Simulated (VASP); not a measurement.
# CdTe (F-43m) in VASP: further runs

The runs below take CdTe through single point, relaxation of cell and atoms, with r2SCAN.

All numbers are computed with VASP 6.6.1; they aren't measurements. Logs are shortened: lines on timing, memory, paths and dates and some standing lists are left out, and cuts for length are marked.

**Experimental background.**

A printed reference work, data compilation reports, for a bulk crystal of CdTe at 0 K: band gap 1.607 eV.

The runs below are set against these values where they give the same quantity.

### 1 The crystal as given

It takes space group F-43m (No. 216, cubic). The conventional cell has a = 6.556 Å, b = 6.556 Å, c = 6.556 Å, α = 90.00°, β = 90.00°, γ = 90.00°. Around Te (site symmetry -43m) lie 4 Cd at 2.84 Å. Cd (site symmetry -43m) has 4 Te at 2.84 Å as nearest neighbours.

### 2 Single point, r2SCAN

Input file POSCAR:

```
CdTe
1.0
    0.0000000000      3.2778968371      3.2778968371
    3.2778968371      0.0000000000      3.2778968371
    3.2778968371      3.2778968371      0.0000000000
Te Cd
1 1
Direct
    0.7500000000      0.7500000000      0.7500000000
    0.0000000000      0.0000000000      0.0000000000
```

Input file INCAR.step1:

```
SYSTEM = CdTe
PREC = Accurate
ENCUT = 520
ISMEAR = -1
SIGMA = 0.02
LREAL = .False.
LASPH = .True.
NELM = 60
NBANDS = 16
GGA = PE
ALGO = Normal
EDIFF = 1E-4
LWAVE = .True.
LCHARG = .False.
```

Input file INCAR.step2:

```
SYSTEM = CdTe
PREC = Accurate
ENCUT = 520
EDIFF = 1E-7
ISMEAR = -1
SIGMA = 0.02
LREAL = .False.
LASPH = .True.
NELM = 60
ALGO = Normal
ISIF = 2
LWAVE = .False.
LCHARG = .True.
METAGGA = R2SCAN
LMIXTAU = .True.
LELF = .True.
LVHAR = .True.
NBANDS = 16
ISTART = 1
```

Input file KPOINTS:

```
Automatic mesh
0
Gamma
  8 8 8
  0 0 0
```

Potentials or basis: VASP PAW PBE potentials, release 64 (Te, Cd).

The run is started by

```console
cat potpaw_PBE.64/Te/POTCAR potpaw_PBE.64/Cd/POTCAR > POTCAR
cp INCAR.step1 INCAR
mpirun -np 1 vasp_std > vasp.out
cp INCAR.step2 INCAR
mpirun -np 1 vasp_std > vasp.out
```

OUTCAR:

```text
SYSTEM = CdTe
   PREC = Accurate
   ENCUT = 520
   EDIFF = 1E-7
   ISMEAR = -1
   LREAL = .False.
   LASPH = .True.
   NELM = 60
   ISIF = 2
   METAGGA = R2SCAN
   ISTART = 1

 ion  position               nearest neighbor table
   1  0.750  0.750  0.750-   2 2.84   2 2.84   2 2.84   2 2.84
   2  0.000  0.000  0.000-   1 2.84   1 2.84   1 2.84   1 2.84

  LATTYP: Found a face centered cubic cell.
 ALAT       =     6.5557936742

  Lattice vectors:

 A1 = (   0.0000000000,   3.2778968371,   3.2778968371)
 A2 = (   3.2778968371,   0.0000000000,   3.2778968371)
 A3 = (   3.2778968371,   3.2778968371,   0.0000000000)

Analysis of symmetry for initial positions (statically):
=====================================================================
 Subroutine PRICEL returns:
 Original cell was already a primitive cell.

 Routine SETGRP: Setting up the symmetry group for a
 face centered cubic supercell.

 Subroutine GETGRP returns: Found 24 space group operations
 (whereof 24 operations were pure point group operations)
 out of a pool of 48 trial point group operations.

The static configuration has the point symmetry T_d .

Analysis of symmetry for dynamics (positions and initial velocities):
=====================================================================
 Subroutine PRICEL returns:
 Original cell was already a primitive cell.

 Routine SETGRP: Setting up the symmetry group for a
 face centered cubic supercell.

 Subroutine GETGRP returns: Found 24 space group operations
 (whereof 24 operations were pure point group operations)
 out of a pool of 48 trial point group operations.

The dynamic configuration has the point symmetry T_d .

 Subroutine INISYM returns: Found 24 space group operations
 (whereof 24 operations are pure point group operations),
 and found     1 'primitive' translations

----------------------------------------------------------------------------------------

                                     Primitive cell

  volume of cell :      70.4394

  direct lattice vectors                    reciprocal lattice vectors
     0.000000000  3.277896837  3.277896837    -0.152536832  0.152536832  0.152536832
     3.277896837  0.000000000  3.277896837     0.152536832 -0.152536832  0.152536832
     3.277896837  3.277896837  0.000000000     0.152536832  0.152536832 -0.152536832

  length of vectors
     4.635646163  4.635646163  4.635646163     0.264201543  0.264201543  0.264201543

  position of ions in fractional coordinates (direct lattice)
     0.750000000  0.750000000  0.750000000
     0.000000000  0.000000000  0.000000000

  ion indices of the primitive-cell ions
   primitive index   ion index
                 1           1
                 2           2

----------------------------------------------------------------------------------------

 KPOINTS: Automatic mesh

Automatic generation of k-mesh.
 Grid dimensions read from file:
 generate k-points for:    8    8    8

 Generating k-lattice:

  Cartesian coordinates                     Fractional coordinates (reciprocal lattice)
    -0.019067104  0.019067104  0.019067104     0.125000000  0.000000000  0.000000000
     0.019067104 -0.019067104  0.019067104     0.000000000  0.125000000  0.000000000
     0.019067104  0.019067104 -0.019067104     0.000000000  0.000000000  0.125000000

  Length of vectors
     0.033025193  0.033025193  0.033025193

  Shift w.r.t. Gamma in fractional coordinates (k-lattice)
     0.000000000  0.000000000  0.000000000

 Subroutine IBZKPT returns following result:
 ===========================================

 Found     29 irreducible k-points:

 Following reciprocal coordinates:
            Coordinates               Weight
  0.000000  0.000000  0.000000      1.000000
  0.125000  0.000000  0.000000      8.000000
  0.250000  0.000000  0.000000      8.000000
  0.375000  0.000000  0.000000      8.000000
  0.500000  0.000000  0.000000      4.000000
  0.125000  0.125000  0.000000      6.000000
[... 16 lines left out ...]
  0.500000  0.250000  0.125000     48.000000
 -0.375000  0.250000  0.125000     24.000000
 [... further k-points ...]
   k-points           NKPTS =     29   k-points in BZ     NKDIM =     29   number of bands    NBANDS=     16
   number of dos      NEDOS =    301   number of ions     NIONS =      2
   total plane-waves  NPLWV =  46656
   dimension x,y,z NGX =    36 NGY =   36 NGZ =   36
   dimension x,y,z NGXF=    72 NGYF=   72 NGZF=   72
   ions per type =               1   1
   NGX,Y,Z   is equivalent  to a cutoff of  12.91, 12.91, 12.91 a.u.
   NGXF,Y,Z  is equivalent  to a cutoff of  25.82, 25.82, 25.82 a.u.
 SYSTEM =  CdTe
   PREC   = accura    normal or accurate (medium, high low for compatibility)
   ISTART =      1    job   : 0-new  1-cont  2-samecut
   ICHARG =      0    charge: 1-file 2-atom 10-const
   ISPIN  =      1    spin polarized calculation?
   LNONCOLLINEAR =      F non collinear calculations
   LSORBIT =      F    spin-orbit coupling
   LASPH  =      T    aspherical Exc in radial PAW
   ENCUT  =  520.0 eV  38.22 Ry    6.18 a.u.   8.62  8.62  8.62*2*pi/ulx,y,z
   NELM   =     60;   NELMIN=  2; NELMDL=  0     # of ELM steps
   EDIFF  = 0.1E-06   stopping-criterion for ELM
   LREAL  =      F    real-space projection
   EDIFFG = 0.1E-05   stopping-criterion for IOM
   NSW    =      0    number of steps for IOM
   IBRION =     -1    ionic relax: 0-MD 1-quasi-New 2-CG
   NFREE  =      0    steps in history (QN), initial steepest desc. (CG)
   ISIF   =      2    stress and relaxation
   ISYM   =      2    0-nonsym 1-usesym 2-fastsym
   POTIM  = 0.5000    time-step for ionic-motion
   TEBEG  =    0.0;   TEEND  =   0.0 temperature during run
   PSTRESS=    0.0 pullay stress
   NELECT =      18.0000    total number of electrons
   NUPDOWN=      -1.0000    fix difference up-down
   EMIN   =  10.00;   EMAX   =-10.00  energy-range for DOS
   EFERMI =   0.00;   METHOD = LEGACY
   ISMEAR =    -1;   SIGMA  =   0.02  broadening in eV -4-tet -1-fermi 0-gaus
   EFERMI_NEDOS =   21; number of points for ismear=-14 and -15
   IALGO  =     38    algorithm
   IMIX   =      4    mixing-type and parameters
     AMIX     =   0.40;   BMIX     =  1.00
     AMIX_MAG =   1.60;   BMIX_MAG =  1.00
  volume/ion in A,a.u.               =      35.22       237.67
  Fermi-wavevector in a.u.,A,eV,Ry     =   1.038868  1.963176 14.684044  1.079247
  Thomas-Fermi vector in A             =   2.173372
   LORBIT       =      0    0 simple, 1 ext, 2 COOP (PROOUT), +10 PAW based schemes
   METAGGA = R2SCAN    functional components
   LHFCALC =     F    Hartree Fock is set to
   AEXX    =    0.0000 exact exchange contribution
   IVDW    =     0    specifies the selected vdW correction
   LEPSILON=     F    determine dielectric tensor
   LRPA    =     F    only Hartree local field effects (RPA)
 non-spin polarized calculation
  energy-cutoff  :      520.00
  volume of cell :       70.44
 maximum number of plane-waves:      1924
 NGX is ok and might be reduce to    36
   NGX = 17   NGY = 17   NGZ = 17

 number of electron      18.0000005 magnetization

 Free energy of the ion-electron system (eV)
  ---------------------------------------------------
  ext. energy  EPLUGINS =         0.00000000
  ---------------------------------------------------
  free energy    TOTEN  =       -46.64516995 eV

  energy without entropy =      -46.64516995  energy(sigma->0) =      -46.64516995

 E-fermi :   2.1914     XC(G=0):  -8.9449

 val. band max:        1.7917303856   @ k =   0.0000   0.0000   0.0000
 cond. band min:       2.9519542277   @ k =   0.0000   0.0000   0.0000
 fundamental gap:      1.1602238421
 Fermi energy:         2.1914095574

 k-point     1 :       0.0000    0.0000    0.0000
  band No.  band energies     occupation
      1      -9.5369      2.00000
      2      -6.6576      2.00000
      3      -6.6576      2.00000
      4      -6.6576      2.00000
      5      -6.3995      2.00000
      6      -6.3995      2.00000
[... 8 lines left out ...]
     15      11.5624      0.00000
     16      11.5624      0.00000

 k-point     2 :       0.1250    0.0000    0.0000
  band No.  band energies     occupation
      1      -9.4812      2.00000
      2      -6.6470      2.00000
      3      -6.6470      2.00000
      4      -6.6097      2.00000
      5      -6.4002      2.00000
      6      -6.4002      2.00000
[... 8 lines left out ...]
     15      10.8679      0.00000
     16      10.8679      0.00000

 k-point     3 :       0.2500    0.0000    0.0000
  band No.  band energies     occupation
      1      -9.3466      2.00000
      2      -6.6231      2.00000
      3      -6.6231      2.00000
      4      -6.4531      2.00000
      5      -6.3996      2.00000
      6      -6.3996      2.00000
[... 8 lines left out ...]
     15      10.6678      0.00000
     16      10.6678      0.00000

 k-point     4 :       0.3750    0.0000    0.0000
  band No.  band energies     occupation
      1      -9.2141      2.00000
      2      -6.6027      2.00000
      3      -6.6027      2.00000
      4      -6.3948      2.00000
      5      -6.3948      2.00000
      6      -6.2039      2.00000
[... 8 lines left out ...]
     15      11.5005      0.00000
     16      11.5005      0.00000
[... 324 lines left out ...]
 k-point    22 :       0.3750    0.2500    0.1250
  band No.  band energies     occupation
      1      -9.2486      2.00000
      2      -6.5959      2.00000
      3      -6.5840      2.00000
      4      -6.4417      2.00000
      5      -6.3900      2.00000
      6      -6.3089      2.00000
[... 8 lines left out ...]
     15      12.0656      0.00000
     16      12.6907      0.00000

 k-point    23 :       0.5000    0.2500    0.1250
  band No.  band energies     occupation
      1      -9.1454      2.00000
      2      -6.5759      2.00000
      3      -6.5665      2.00000
      4      -6.4241      2.00000
      5      -6.3899      2.00000
      6      -6.0895      2.00000
[... 8 lines left out ...]
     15      12.2714      0.00000
     16      12.9579      0.00000

 k-point    24 :      -0.3750    0.2500    0.1250
  band No.  band energies     occupation
      1      -9.1039      2.00000
      2      -6.5698      2.00000
      3      -6.5599      2.00000
      4      -6.4135      2.00000
      5      -6.3939      2.00000
      6      -5.9601      2.00000
[... 8 lines left out ...]
     15      12.3586      0.00000
     16      12.9292      0.00000

 [... further k-points ...]
[... 5 lines left out ...]
  --------------------------------------------------------------------------------------
  -------------------------------------------------------------------------------------
  Total        0.0590180      0.0590180      0.0590180      0.0000000     -0.0000000     -0.0000000
  in kB        1.3423927      1.3423927      1.3423927      0.0000000     -0.0000000     -0.0000000
  external PRESSURE =       1.3423927 kB  Pullay stress =       0.0000000 kB

 VOLUME and BASIS-vectors are now :
 -----------------------------------------------------------------------------
  energy-cutoff  :      520.00
  volume of cell :       70.44
      direct lattice vectors                 reciprocal lattice vectors
     0.000000000  3.277896837  3.277896837    -0.152536832  0.152536832  0.152536832
     3.277896837  0.000000000  3.277896837     0.152536832 -0.152536832  0.152536832
     3.277896837  3.277896837  0.000000000     0.152536832  0.152536832 -0.152536832

 POSITION                                       TOTAL-FORCE (eV/Angst)
 -----------------------------------------------------------------------------------
      4.91685      4.91685      4.91685        -0.000000     -0.000000     -0.000000
      0.00000      0.00000      0.00000         0.000000      0.000000      0.000000
 -----------------------------------------------------------------------------------
    total drift:                                0.000001      0.000001      0.000001

  FREE ENERGIE OF THE ION-ELECTRON SYSTEM (eV)
  ---------------------------------------------------
  free  energy   TOTEN  =       -46.6451699513 eV

  energy  without entropy=      -46.6451699513  energy(sigma->0) =      -46.64516995
```

Wall time 52 s (1 thread of Intel Xeon 6975P-C (Granite Rapids), shared host); peak memory 0.23 GiB.

What came out:

```yaml
Free_energy: -46.6452 eV
Pressure: 0.1 GPa
Band_gap_on_the_k_mesh: 1.16 eV, direct
```

Levels at points of the mesh, in eV from the valence-band top:
| k point | band 5 | band 6 | band 7 | band 8 | band 9 | band 10 | band 11 | band 12 | band 13 | band 14 |
| --- | --- | --- | --- | --- | --- | --- | --- | --- | --- | --- |
| (0.00, 0.00, 0.00) | -8.19 | -8.19 | 0.00 | 0.00 | 0.00 | 1.16 | 5.05 | 5.05 | 5.05 | 7.87 |
| (0.50, 0.00, 0.00) | -8.18 | -7.84 | -4.30 | -0.74 | -0.74 | 2.19 | 5.60 | 5.60 | 7.38 | 9.10 |
| (0.50, 0.50, 0.00) | -8.16 | -7.70 | -4.18 | -1.79 | -1.79 | 2.95 | 2.99 | 9.26 | 9.64 | 9.64 |

Caveat: the PAW data sets were made with another functional, which shifts forces and pressure a little; spin-orbit coupling is left out, which moves the levels of the heavy elements.

### 3 Relaxation of cell and atoms, r2SCAN

This run uses another cell than the first one, of 32.92 Å³/atom, 0.935 times its volume.

Input file POSCAR:

```
CdTe
1.0
    0.0000000000      3.2050000000      3.2050000000
    3.2050000000      0.0000000000      3.2050000000
    3.2050000000      3.2050000000      0.0000000000
Te Cd
1 1
Direct
    0.7500000000      0.7500000000      0.7500000000
    0.0000000000      0.0000000000      0.0000000000
```

Input file INCAR.step1:

```
SYSTEM = CdTe
PREC = Accurate
ENCUT = 600
ISMEAR = -1
SIGMA = 0.02
LREAL = .FALSE.
LASPH = .TRUE.
NELM = 60
GGA = PE
ALGO = Normal
EDIFF = 1E-4
LWAVE = .TRUE.
LCHARG = .FALSE.
```

Input file INCAR.step2:

```
SYSTEM = CdTe
PREC = Accurate
ENCUT = 600
EDIFF = 1E-7
ISMEAR = -1
SIGMA = 0.02
LREAL = .FALSE.
LASPH = .TRUE.
NELM = 60
ALGO = Normal
ISIF = 3
LWAVE = .FALSE.
LCHARG = .FALSE.
METAGGA = R2SCAN
LMIXTAU = .TRUE.
IBRION = 2
NSW = 70
EDIFFG = -0.01
ISTART = 1
```

Input file KPOINTS:

```
regular mesh
0
G
  8 8 8
  0 0 0
```

Potentials or basis: VASP PAW PBE potentials, release 64 (Te, Cd).

The run is started by

```console
cat potpaw_PBE.64/Te/POTCAR potpaw_PBE.64/Cd/POTCAR > POTCAR
cp INCAR.step1 INCAR
mpirun -np 1 vasp_std > vasp.out
cp INCAR.step2 INCAR
mpirun -np 1 vasp_std > vasp.out
```

It took 2 min on 1 thread of Intel Xeon 6975P-C (Granite Rapids), shared host; peak memory 0.25 GiB.

It converged, with:

```
Free energy                            : -46.6444 eV
Relaxed volume                         : 35.30 Å³/atom
Relaxed cell                           : a = 4.639 Å, b = 4.639 Å, c = 4.639 Å, α = 60.00°, β = 60.00°, γ = 60.00°
Space group after relaxing (to 0.05 Å) : F-43m (No. 216)
Energy gained by relaxing              : 23.1 meV/atom
Ionic steps                            : 3
Pressure after relaxing                : 0.0 GPa
Band gap on the k mesh                 : 1.15 eV, direct
```

The path:
```
step  energy change (eV)  largest force (eV/Å)  pressure (GPa)  volume (Å³)
   1              0.0000                0.0000            3.32        65.84
   2             -0.0398                0.0000           -1.02        72.56
   3             -0.0462                0.0000            0.01        70.60
```

Final structure:
```
Te Cd
1.0
     0.00000    3.28042    3.28042
     3.28042    0.00000    3.28042
     3.28042    3.28042    0.00000
Te Cd
1 1
Direct
  0.75000 0.75000 0.75000
  0.00000 0.00000 0.00000
```

Levels at points of the mesh, in eV from the valence-band top:
| k point | band 7 | band 8 | band 9 | band 10 | band 11 | band 12 |
| --- | --- | --- | --- | --- | --- | --- |
| (0.00, 0.00, 0.00) | 0.00 | 0.00 | 0.00 | 1.15 | 5.06 | 5.06 |
| (0.50, 0.00, 0.00) | -4.28 | -0.74 | -0.74 | 2.19 | 5.60 | 5.60 |
| (0.50, 0.50, 0.00) | -4.17 | -1.79 | -1.79 | 2.96 | 2.99 | 9.25 |

Caveat: the PAW data sets were made with another functional, which shifts forces and pressure a little; spin-orbit coupling is left out, which moves the levels of the heavy elements. Zero-point motion and thermal expansion aren't in these numbers.

### 4 How close it comes

Step 2. Measured gap of CdTe: 1.607 eV (0 K; a printed reference work, data compilation). This calculation gives 1.16 eV (-0.45 eV). Spin-orbit coupling on Cd, Te is left out. The value is that of r2SCAN, without temperature or zero-point motion.
